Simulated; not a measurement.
# MnNiO3 (R-3): electronic structure

What is the electronic structure of MnNiO3 (R-3) at the cell found before?

Computed with an electronic-structure code (DFT PBE+U (U_eff = 3.9 eV on Mn 3d, 6.2 eV on Ni 3d), scalar-relativistic, plane waves, PAW, unless a step's input says otherwise).

**Experimental background.**

A printed reference work (textbook) reports, for a bulk crystal of MnNiO3: lattice constant a 4.9054 Å.

The session ends by setting its results against them.

## Step 1: The starting structure

It takes space group R-3 (No. 148, trigonal). Conventional cell: a = 4.992 Å, b = 4.992 Å, c = 13.842 Å, α = 90.00°, β = 90.00°, γ = 120.00°. Around Mn (site symmetry 3) lie 6 O at 1.92 to 1.94 Å. Around Ni (site symmetry 3) lie 6 O at 2.03 to 2.18 Å. O (site symmetry 1) is surrounded by 2 Mn at 1.92 to 1.94 Å and 2 Ni at 2.03 to 2.18 Å.

Structure file:

```cif
data_structure
_symmetry_space_group_name_H-M 'P 1'
_symmetry_Int_Tables_number 1
_cell_length_a 5.4403
_cell_length_b 5.4403
_cell_length_c 5.4403
_cell_angle_alpha 54.618
_cell_angle_beta 54.618
_cell_angle_gamma 54.618
_cell_volume 99.57
loop_
_atom_site_label
_atom_site_type_symbol
_atom_site_fract_x
_atom_site_fract_y
_atom_site_fract_z
_atom_site_occupancy
Mn1 Mn 0.15730 0.15730 0.15730 1
Mn2 Mn 0.84270 0.84270 0.84270 1
Ni1 Ni 0.35745 0.35745 0.35745 1
Ni2 Ni 0.64255 0.64255 0.64255 1
O1 O 0.22352 0.95029 0.55853 1
O2 O 0.55853 0.22352 0.95029 1
O3 O 0.95029 0.55853 0.22352 1
O4 O 0.77648 0.04971 0.44147 1
O5 O 0.04971 0.44147 0.77648 1
O6 O 0.44147 0.77648 0.04971 1
```

Starting moments: Mn 2.97; Ni -1.85 μB.

## Step 2: The electronic structure

The input, input.yaml:

```yaml
crystal:
  lattice:
    - [2.4959212376, 1.4410207984, 4.614132054]
    - [-2.4959212376, 1.4410207984, 4.614132054]
    - [0.0, -2.8820415968, 4.614132054]
  atoms:
    - { symbol: Mn, position: [0.1572971668, 0.1572971668, 0.1572971668], spin: 2.97 }
    - { symbol: Mn, position: [0.8427028332, 0.8427028332, 0.8427028332], spin: 2.97 }
    - { symbol: Ni, position: [0.3574526275, 0.3574526275, 0.3574526275], spin: -1.85 }
    - { symbol: Ni, position: [0.6425473725, 0.6425473725, 0.6425473725], spin: -1.85 }
    - { symbol: O, position: [0.2235154336, 0.9502934143, 0.5585321779] }
    - { symbol: O, position: [0.5585321779, 0.2235154336, 0.9502934143] }
    - { symbol: O, position: [0.9502934143, 0.5585321779, 0.2235154336] }
    - { symbol: O, position: [0.7764845664, 0.0497065857, 0.4414678221] }
    - { symbol: O, position: [0.0497065857, 0.4414678221, 0.7764845664] }
    - { symbol: O, position: [0.4414678221, 0.7764845664, 0.0497065857] }
basis:
  ecutwfc: 420
  ecutrho_ratio: 4
kpoints:
  mp_grid: { grid: [4, 4, 4] }
  band_path:
    path:
      - [[0.0, 0.0, 0.0], [-0.5, -0.5, -0.5], [-0.5, -0.23169, -0.76831]]
      - [[-0.23169, 0.23169, -0.5], [0.0, 0.0, -0.5], [0.0, 0.0, 0.0], [0.0, 0.365845, -0.365845]]
      - [[-0.365845, 0.0, -0.634155], [-0.5, 0.0, -0.5], [0.0, 0.0, 0.0]]
    npoints: 10
hamiltonian:
  xc: pbe
  hubbard:
    sites:
      - { species: Mn, l: d, u_eff: 3.9 }
      - { species: Ni, l: d, u_eff: 6.2 }
scf:
  occupations: { method: gaussian, width: 0.05 }
  lower_state_search: "off"
  n_extra_bands: 38
output:
  forces: true
  stress: true
  eigenvalues: true
  populations: true
  hubbard: { sites: [{ species: Mn, l: d }, { species: Ni, l: d }] }
  dos: { projected: true, de: 0.02, nscf_kmesh: { grid: [6, 6, 6] } }
  bader: false
magnetization:
  spin_polarized: true
checkpoint:
  read: start.run
  write: ck
  compress: false
  write_wavefunctions: false
  write_every: 100000
```

The run starts from a saved state of the same cell, the folder start.run.

On the command line:

```sh
$ dft run input.yaml --threads 8 --pin off --max-ram 22528MiB --backend cpu --events-out ev --progress --plain --runs-dir out
```

Standard output:

```text
Warning: checkpoint.read: spin seed differs: saved 4c71f19f8306…, current 67070ec8c5b3…; the loaded state replaces the seed-built initial guess (but the starting_ns of a DFT+U solve that opens without the state's occupation matrices), so the run may converge into the producing seed's basin, or, where the symmetry group that follows from this deck's starting moments and starting_ns does not hold the saved magnetisation, lose that magnetisation at its first build. Where atoms have moved since the state was saved, this difference can also decide whether moments are moved with them. A self-consistent run of this deck without the state starts from its starting moments and, under a DFT+U term, its starting_ns
Warning: RAYON_NUM_THREADS=8 ignored (pool sized by the plan → 8); use --threads N
Mn: projections on atomic orbitals take those of the free atom [Ne] 3s2 3p6 3d5 4s2, of charge +0.00 (hamiltonian.pseudopotentials.projection_atoms); the dataset's partial waves leave at most 9.0e-7 of an orbital's norm unspanned inside its sphere
Ni: projections on atomic orbitals take those of the free atom [Ne] 3s2 3p6 3d8 4s2, of charge +0.00 (hamiltonian.pseudopotentials.projection_atoms); the dataset's partial waves leave at most 1.6e-6 of an orbital's norm unspanned inside its sphere
O: projections on atomic orbitals take those of the free atom [He] 2s2 2p4, of charge +0.00 (hamiltonian.pseudopotentials.projection_atoms); the dataset's partial waves leave at most 1.9e-8 of an orbital's norm unspanned inside its sphere
scf.n_extra_bands = 38 over 51 filled bands (N_el = 102.0): the run solves 89 bands
Engine: dft, aarch64-unknown-linux-gnu
Pseudopotentials: kind: paw
Pseudopotential: Mn, paw, valence charge 15, recommended cutoff 420 eV (normal), Mn.paw
Pseudopotential: Ni, paw, valence charge 18, recommended cutoff 420 eV (normal), Ni.paw
Pseudopotential: O, paw, valence charge 6, recommended cutoff 420 eV (normal), O.paw
Functional definition: PBE
  parameter kappa = 0.804
  parameter beta = 0.06672455060314922
  exchange = pbe_x(kappa = kappa, mu = beta*pi^2/3)
  correlation = pbe_c(beta = beta)
Crystal: 10 atoms, lattice volume = 99.573 Å³
Basis set: ecut = 420 eV, 1935 PW (Γ), exchange–correlation on 80×80×80 points (8 copies of the dense FFT grid, shifted against one another)
Bands: 89, of which v1, the nominal top of the filled ones, is band 51 counted from 1 (50 counted from 0)
Symmetry: 6 space group operations
Space group: R-3 (ITA 148), of the structure as read, at distance tolerance 4.6e-5 Å
Magnetic group: BNS 148.17 (UNI 1247), of the structure as read, at distance tolerance 4.6e-5 Å
k-points: 14 of 64
Non-local potential: Mn, projectors of the file, l = 0: 3, l = 1: 2, l = 2: 3, l = 3: 1
Non-local potential: Ni, projectors of the file, l = 0: 3, l = 1: 2, l = 2: 3, l = 3: 1
Non-local potential: O, projectors of the file, l = 0: 2, l = 1: 2, l = 2: 1
PAW form: soft (Blöchl's): semilocal exchange-correlation on the pseudo side does not see the compensation charge
PAW one-centre angular grid: Mn, 590 points (default); XC on 64 Gauss nodes
PAW one-centre angular grid: Ni, 590 points (default); XC on 64 Gauss nodes
PAW one-centre angular grid: O, 110 points (default); XC on 64 Gauss nodes
Initial density: read from a saved state, or passed on in memory by an earlier SCF of this step, an earlier step, the calling program or the single point that the run made first
Stability of the state it starts from, as read at its close in the collinear treatment: not read negative (Ritz values of 1 − χ₀K, real part plus size of imaginary part, from 0.39 to 1.0, by its mixing steps under the symmetry group of the SCF that read it); its run was given moments
Starting moments: Σ|m| = 9.64 μB on 4 of 10 sites; this step starts from the density that it was given
Initial wavefunctions: pseudopotential atomic-orbital guess
Functional: x = pbe(κ = 0.804, μ = 0.2195149727645171), c = pbe(β = 0.06672455060314922)
iter 1 solved again at ethr=3.46e-8 eV; its pass at ethr=3.10e-3 eV (dr2=3.53e-5 eV) is discarded
SCF iter   1: F=—  HF=-22872.508075 eV  |F-HF|=—  |Δ(HF+E_count)|=         —  Δρ=2.46e-7 (↑2.46e-7 ↓1.59e-7)  dr2=6.08e-11  dr2_m=9.39e-12  M=2.000 μB ∫|m|=10.603 μB  β_m=0.30  ethr=3.46e-8  ⟨swp⟩=4.8  Hψ=18010  notcnv=0  defer=1
eigensolver tolerance schedule: the retry pair's looser diagonalisation over-reported the residual by 580053.13 of it (diagonalisation noise at an unbounded share of the residual, at the tolerance the schedule requests for it); recorded, not acted on — ethr = c·dr2/N_el stays at c = 1.0e-1
preconditioner: auto → Resta (q_TF=auto, 2.739 Å⁻¹)  ε∞=3.5  [insulator: Δε(μ)=1.919 eV  Ē_g=19.750 eV  σ=0.050 eV  W_gap=1.00  n_scr=34 (ndim 8)  ℏωp=31.1 eV  f_vac=0.041  D(μ)=0.00/eV (n_scr^D=0)  ε∞_Penn≈3.5]
spin=Collinear: Resta preconditioning applied to the charge; magnetization (m = ρ↑ − ρ↓) channel mixes plain (no charge-response kernel on spin).
SCF iter   2: F=-22872.508074 eV  HF=-22872.508074 eV  |F-HF|=1.09e-11  |Δ(HF+E_count)|=   1.92e-6  Δρ=1.58e-7 (↑1.58e-7 ↓7.69e-8)  dr2=1.66e-11  dr2_m=5.70e-12  M=2.000 μB ∫|m|=10.603 μB  ethr=1.00e-12  ⟨swp⟩=8.0  Hψ=9946  notcnv=0
SCF 1 converged in 2 iterations: F = -22872.508074 eV  dr2 = 1.66e-11
NSCF: frozen V_eff on 73 k-points
NSCF: frozen V_eff on 40 k-points
SCF converged after 2 iterations
Magnetization: 2.0000 μB (52.0000 up, 50.0000 down)
Absolute magnetization: 10.6019 μB (∫|ρ↑−ρ↓|, with the PAW one-centre terms)
Spin contamination: 4.0941 ħ² per cell (⟨S²⟩ above its minimum at these occupations)
Per-site moments (μB) at R_I (Å): [(2.7033809688106074, 0.7904483148869332), (2.7033809688106074, 0.790448314886933), (-1.6846974878610195, 0.8361929830380312), (-1.6846974878610188, 0.836192983038031), (-0.11850535724567308, 0.7904483148869333), (-0.11850535724567286, 0.7904483148869332), (-0.11850535724567292, 0.790448314886933), (-0.11850535724567332, 0.7904483148869333), (-0.11850535724567307, 0.7904483148869332), (-0.11850535724567293, 0.7904483148869333)]
Free energy (F): -22872.508074 eV
Harris-Foulkes:  -22872.508074 eV  (|F-HF|=1.09e-11)
Internal energy: -22872.508074 eV  (E = F + TS)
E sigma→0 (E₀):  -22872.508074 eV
Fermi energy:    10.723257 eV
--- Per-component energies (eV) ---
  E_band       = -1459.715528
  E_kinetic    = 2190.735807
  E_local      = -14457.977871  (includes V_loc(G=0)·N_el)
  E_nonlocal   = 2045.236650
  E_hartree    = 5861.897925
  E_xc         = -831.208180
  E_vxc        = -1063.368769  (∫ρ·V_xc dr)
  E_hubbard    = 6.590849  (on-site DFT+U / exact-exchange correction)
  E_vhub       = -57.391978  (the Hubbard potential's part of the band-sum identity)
  E_paw        = -6798.912338  (= ΣΔE_a)
  E_vpaw       = -1840.761203  (= ΣTr[D̂ρ^β])
  E_aug_tail   = 0.015805  (compensation charges beyond the density's cutoff)
  E_ewald      = -10888.886721
  E_smearing   = -0.000000  (= −TS)
  E_closure    = 0.000000  (closes the sum)
  Σ components = -22872.508074   (vs F -22872.508074, Δ=0.00e0)
--- Forces (eV/Å), atoms counted from 1 ---
  atom   1  Mn    -0.00000000     0.00000000     0.00488135
  atom   2  Mn     0.00000000     0.00000000    -0.00488135
  atom   3  Ni    -0.00000000     0.00000000    -0.00288871
  atom   4  Ni     0.00000000     0.00000000     0.00288871
  atom   5  O     -0.00642870    -0.00058629    -0.00720123
  atom   6  O      0.00372209    -0.00527427    -0.00720123
  atom   7  O      0.00270660     0.00586056    -0.00720123
  atom   8  O      0.00642870     0.00058629     0.00720123
  atom   9  O     -0.00270660    -0.00586056     0.00720123
  atom  10  O     -0.00372209     0.00527427     0.00720123
  max |Σ_I F_I| component: 7.81e-18 eV/Å
--- Stress (GPa, compression-positive) ---
        0.014437       0.000006      -0.000000
       -0.000006       0.014437      -0.000000
       -0.000000      -0.000000       0.010746
  P = ⅓ Tr σ = 0.0132 GPa (0.132 kbar)
--- Band table (eV; the first three rows and the last of 28) ---
  k-point 0 ↑: bands = ["-91.6927", "-91.6914", "-71.5732", "-71.5623", "-52.1150", "-52.1150", "-52.1116", "-52.1107", "-52.1046", "-52.1046", "-40.2734", "-40.2734", "-40.2523", "-40.2357", "-40.2119", "-40.2119", "-8.4844", "-6.8247", "-6.7612", "-6.7612", "-6.7193", "-6.7193", "3.0519", "3.9210", "3.9210", "4.0880", "4.0880", "4.2103", "5.0915", "5.1558", "5.1558", "6.0785", "6.0785", "6.3922", "6.4144", "6.4144", "6.5096", "6.5096", "6.5545", "7.1079", "7.3402", "7.4897", "7.4897", "7.8159", "8.6127", "8.6827", "8.6827", "8.9175", "8.9175", "9.4384", "9.4384", "9.7381", "11.9185", "11.9185", "12.4365", "12.4365", "14.2925", "14.2925", "14.3081", "14.3081", "15.4456", "19.1400", "21.4048", "21.9293", "22.0117", "22.0117", "22.1778", "23.3596", "23.3596", "24.7949", "24.7949", "25.1052", "25.4322", "25.4322", "25.6379", "27.6642", "29.2685", "29.3296", "29.3296", "31.8965", "32.5808", "33.0201", "33.1148", "33.1148", "33.6485", "33.6485", "34.5366", "34.5461", "34.5461"]
  k-point 1 ↑: bands = ["-91.6926", "-91.6916", "-71.5719", "-71.5637", "-52.1154", "-52.1145", "-52.1112", "-52.1109", "-52.1054", "-52.1043", "-40.2756", "-40.2673", "-40.2495", "-40.2383", "-40.2180", "-40.2095", "-8.2496", "-7.0430", "-6.8379", "-6.8032", "-6.7085", "-6.6958", "3.2263", "3.6399", "3.7737", "4.1494", "4.3191", "4.3721", "5.0382", "5.2292", "5.4558", "5.6830", "6.0386", "6.1193", "6.2051", "6.3938", "6.5076", "6.7133", "6.9820", "7.1349", "7.1581", "7.5838", "7.7815", "8.2738", "8.3639", "8.5983", "8.6529", "8.7092", "8.8778", "9.0662", "9.4349", "9.6745", "11.8805", "11.9642", "12.4216", "12.5285", "14.0739", "14.1254", "14.2612", "14.3192", "16.5196", "19.4801", "20.7272", "21.1564", "21.1935", "22.0684", "22.8680", "23.7661", "23.9192", "24.6837", "24.8456", "25.1977", "25.9451", "26.0923", "26.4885", "26.9950", "27.6657", "29.3059", "29.8672", "30.2886", "30.8717", "31.2569", "32.0206", "32.7309", "33.0774", "33.4326", "34.0698", "34.6664", "34.8221"]
  k-point 2 ↑: bands = ["-91.6923", "-91.6919", "-71.5697", "-71.5660", "-52.1157", "-52.1137", "-52.1119", "-52.1097", "-52.1065", "-52.1039", "-40.2777", "-40.2590", "-40.2450", "-40.2426", "-40.2265", "-40.2073", "-7.7740", "-7.5188", "-6.8855", "-6.8499", "-6.6996", "-6.6802", "3.2700", "3.5820", "3.7585", "4.1407", "4.5871", "4.7661", "5.0046", "5.1983", "5.4846", "5.6077", "5.7485", "5.7670", "6.2226", "6.2451", "6.4510", "6.8287", "7.1320", "7.3038", "7.4725", "7.6078", "7.9539", "8.2059", "8.2901", "8.2904", "8.5210", "8.6560", "8.8793", "8.9280", "9.5361", "9.6477", "12.0008", "12.0136", "12.4041", "12.5193", "13.8903", "14.1276", "14.1873", "14.2167", "18.1869", "18.6235", "20.0718", "20.5439", "21.7820", "22.3234", "23.1174", "23.6399", "23.9931", "24.3574", "24.7281", "25.9378", "26.1219", "26.3929", "27.1660", "27.2934", "27.7832", "28.5471", "28.8880", "28.9041", "29.9568", "30.8701", "31.4624", "32.3287", "32.7529", "32.9793", "33.8090", "33.9194", "35.1785"]
  k-point 13 ↓: bands = ["-93.9130", "-93.9117", "-68.0935", "-68.0808", "-54.2826", "-54.2826", "-54.2770", "-54.2760", "-54.2734", "-54.2734", "-36.8960", "-36.8960", "-36.8382", "-36.8225", "-36.8225", "-36.8159", "-8.1821", "-7.5540", "-7.0270", "-7.0270", "-6.8860", "-6.8860", "3.6218", "3.6218", "3.8166", "3.8166", "4.3348", "4.4098", "4.7006", "4.7006", "4.7101", "4.7101", "5.4680", "6.0353", "6.2463", "6.2463", "6.8775", "6.8775", "6.9412", "7.2372", "7.2542", "7.2542", "7.6525", "7.8506", "7.8506", "8.1746", "9.2509", "9.2509", "9.5954", "9.5954", "13.3018", "13.3060", "13.3060", "13.4857", "13.5880", "13.5880", "14.0470", "14.0470", "14.4903", "14.4903", "17.5561", "18.1601", "20.5819", "22.2054", "22.2054", "22.2761", "23.0368", "23.0368", "24.0449", "24.1712", "25.7123", "25.7123", "26.2359", "26.2359", "26.5293", "26.9162", "27.6444", "29.0006", "30.5928", "30.5928", "30.8278", "30.8278", "32.9629", "32.9629", "33.3819", "33.7147", "33.7147", "34.5134", "36.0829"]
Occupation matrices written to <dir>
--- Löwdin populations: 10 sites ---
  site symbol       q [e]    m [muB]
     0     Mn     13.5586     3.0806
     1     Mn     13.5586     3.0806
     2     Ni     16.7372    -1.6969
     3     Ni     16.7372    -1.6969
     4      O      6.8272    -0.1363
     5      O      6.8272    -0.1363
     6      O      6.8272    -0.1363
     7      O      6.8272    -0.1363
     8      O      6.8272    -0.1363
     9      O      6.8272    -0.1363
  spilling = 0.004364 (of n_electrons = 102.000000)
--- Occupation matrices: 4 shells (run DFT+U table (all-electron-ortho-atomic); ε = 3.88e-4) ---
  Mn0 d_3D: site group C3 (3)
  Mn0 d_3D up     Tr n = 4.0435  λ = 0.532 0.532 0.993 0.993 0.994  [2× xz 0.33 E(1.00) | 2× x2-y2 0.33 E(1.00) | z2 1.00 A(1.00)]
  Mn0 d_3D dn     Tr n = 0.9662  λ = 0.106 0.115 0.115 0.315 0.315  [z2 1.00 A(1.00) | 2× x2-y2 0.33 E(1.00) | 2× xz 0.33 E(1.00)]
  Mn1 d_3D: site group C3 (3)
  Mn1 d_3D up     Tr n = 4.0435  λ = 0.532 0.532 0.993 0.993 0.994  [2× xz 0.33 E(1.00) | 2× x2-y2 0.33 E(1.00) | z2 1.00 A(1.00)]
  Mn1 d_3D dn     Tr n = 0.9662  λ = 0.106 0.115 0.115 0.315 0.315  [z2 1.00 A(1.00) | 2× x2-y2 0.33 E(1.00) | 2× xz 0.33 E(1.00)]
  Ni2 d_3D: site group C3 (3)
  Ni2 d_3D up     Tr n = 3.2519  λ = 0.137 0.137 0.992 0.992 0.994  [2× xz 0.33 E(1.00) | 2× x2-y2 0.33 E(1.00) | z2 1.00 A(1.00)]
  Ni2 d_3D dn     Tr n = 4.9797  λ = 0.994 0.994 0.997 0.997 0.997  [2× xz 0.26 E(1.00) | z2 1.00 A(1.00) | 2× x2-y2 0.26 E(1.00)]
  Ni3 d_3D: site group C3 (3)
  Ni3 d_3D up     Tr n = 3.2519  λ = 0.137 0.137 0.992 0.992 0.994  [2× xz 0.33 E(1.00) | 2× x2-y2 0.33 E(1.00) | z2 1.00 A(1.00)]
  Ni3 d_3D dn     Tr n = 4.9797  λ = 0.994 0.994 0.997 0.997 0.997  [2× xz 0.26 E(1.00) | z2 1.00 A(1.00) | 2× x2-y2 0.26 E(1.00)]
  Tr n, λ and their labels are of the run-group-symmetrised matrices; stabiliser: 6 of 12 elements of G0×{1,Θ} (closed), max defect 4.2e-15 at τ = 8.2e-5
```

Run time: 14 s. Hardware: 8 threads of Arm Neoverse V1, shared host; peak memory 1.3 GiB.

This gives: volume 9.957 Å³/atom, pressure 0.01 GPa, mesh gap 1.92 eV, moments in the atoms' spheres Mn 2.70; Ni -1.68; O -0.12 μB.

Band energies at the corners of the path (eV from the valence-band top), the three nearest on each side:

```
point             filled           empty
  Γ ↑  -0.32 -0.32 -0.03  2.16 2.16 2.67
  T ↑  -0.76 -0.68 -0.68  2.12 2.12 2.86
 H2 ↑  -0.60 -0.32 -0.28  1.91 2.20 2.37
 H0 ↑  -0.60 -0.32 -0.28  1.91 2.20 2.37
  L ↑  -0.83 -0.23 -0.12  2.24 2.25 2.64
 S0 ↑  -0.60 -0.39 -0.22  1.90 2.17 2.41
 S2 ↑  -0.60 -0.39 -0.22  1.90 2.17 2.41
  F ↑  -0.56 -0.34 -0.28  1.94 1.95 2.44
  Γ ↓  -0.38 -0.26 -0.26  3.54 3.54 3.60
  T ↓  -0.51 -0.17 -0.17  3.54 3.54 3.54
 H2 ↓  -0.60 -0.49 -0.30  3.33 3.40 3.47
 H0 ↓  -0.60 -0.49 -0.30  3.33 3.40 3.47
  L ↓  -0.43 -0.34 -0.12  3.19 3.32 3.54
 S0 ↓  -0.77 -0.31 -0.25  3.31 3.40 3.46
 S2 ↓  -0.77 -0.31 -0.25  3.31 3.40 3.46
  F ↓  -0.73 -0.35 -0.18  3.18 3.39 3.55
```

Highest filled and lowest empty level along the path:

```csv
distance (1/Å),highest filled (eV),lowest empty (eV)
0.00,-0.03,2.16
0.20,-0.09,2.12
0.41,-0.05,2.10
0.61,-0.15,2.12
0.82,-0.19,2.11
1.02,-0.29,2.05
1.22,-0.26,1.96
1.36,-0.28,1.91
1.53,-0.24,1.93
1.71,-0.17,2.05
1.88,-0.12,2.21
2.09,-0.08,2.17
2.32,0.00,2.12
2.55,-0.05,2.14
2.79,-0.03,2.15
3.07,-0.04,2.08
3.35,-0.15,1.94
3.62,-0.22,1.90
3.69,-0.23,1.90
3.79,-0.23,1.92
3.89,-0.19,1.93
4.05,-0.16,1.93
4.30,-0.08,2.00
4.56,-0.06,2.11
4.82,-0.03,2.16
```

States per cell in windows of 1 eV (zero at the valence-band top), total and by projection:

| from | to | up | down | O 2p | Ni 3d | Mn 3d |
| --- | --- | --- | --- | --- | --- | --- |
| -7 | -6 | 1.93 | 2.92 | 1.48 | 2.18 | 1.04 |
| -6 | -5 | 3.83 | 5.08 | 3.13 | 3.53 | 1.93 |
| -5 | -4 | 4.19 | 3.63 | 2.77 | 3.00 | 1.82 |
| -4 | -3 | 5.86 | 4.01 | 3.54 | 3.66 | 2.35 |
| -3 | -2 | 4.39 | 4.16 | 4.76 | 2.26 | 1.17 |
| -2 | -1 | 5.53 | 3.93 | 7.11 | 1.04 | 0.94 |
| -1 | 0 | 4.27 | 4.27 | 7.05 | 0.69 | 0.60 |
| 0 | 1 | 0.00 | 0.00 | 0.00 | 0.00 | 0.00 |
| 1 | 2 | 0.38 | 0.00 | 0.13 | 0.03 | 0.17 |
| 2 | 3 | 3.62 | 0.00 | 1.66 | 0.24 | 1.51 |
| 3 | 4 | 0.00 | 6.00 | 0.61 | 0.01 | 5.20 |
| 4 | 5 | 4.00 | 4.00 | 1.86 | 3.15 | 2.68 |

The projection uses the shells of the potentials' files: it has no valence p orbitals on Mn, Ni, so such weight is missing from the shares.

The shells' filling, with natural orbitals sorted by occupation:

```csv
shell,channel,electrons,over 0.8,0.2 to 0.8,under 0.2
Mn 3d (atom 1),up,4.04,3,2,0
Mn 3d (atom 1),down,0.97,0,2,3
Ni 3d (atom 3),up,3.25,3,0,2
Ni 3d (atom 3),down,4.98,5,0,0
```

Spin moments on the atoms, as numbers (put along z; the direction is arbitrary without spin–orbit coupling):

| atom | x (μB) | y (μB) | z (μB) |
| --- | --- | --- | --- |
| Mn1 | 0.00 | 0.00 | 2.70 |
| Mn2 | 0.00 | 0.00 | 2.70 |
| Ni3 | 0.00 | 0.00 | -1.68 |
| Ni4 | 0.00 | 0.00 | -1.68 |
| O5 | 0.00 | 0.00 | -0.12 |
| O6 | 0.00 | 0.00 | -0.12 |
| O7 | 0.00 | 0.00 | -0.12 |
| O8 | 0.00 | 0.00 | -0.12 |
| O9 | 0.00 | 0.00 | -0.12 |
| O10 | 0.00 | 0.00 | -0.12 |

## Step 3: Results

| quantity | value |
| --- | --- |
| pressure | 0.01 GPa |
| gap | 1.89 eV on the path, indirect |
| spin moments in spheres | Mn 2.70; Ni -1.68; O -0.12 μB |

Only this one magnetic order is considered here. It has an indirect gap of 1.89 eV on the path (valence top between L and Γ, conduction bottom between Γ and S0); the top 0.3 eV of the valence band is led by O 2p (86 % of the projected weight), the lowest 0.3 eV of the conduction band by Mn 3d (46 % of the projected weight, then O 2p with 38 %). A measured lattice constant a of MnNiO3 is 4.9054 Å (a printed reference work (textbook)); the calculated 4.992 Å misses it by +1.8 %. The calculation is for 0 K without zero-point motion. With a Hubbard U or exact exchange the result depends on the state in which the open shell ends, and a lower one can't be excluded.
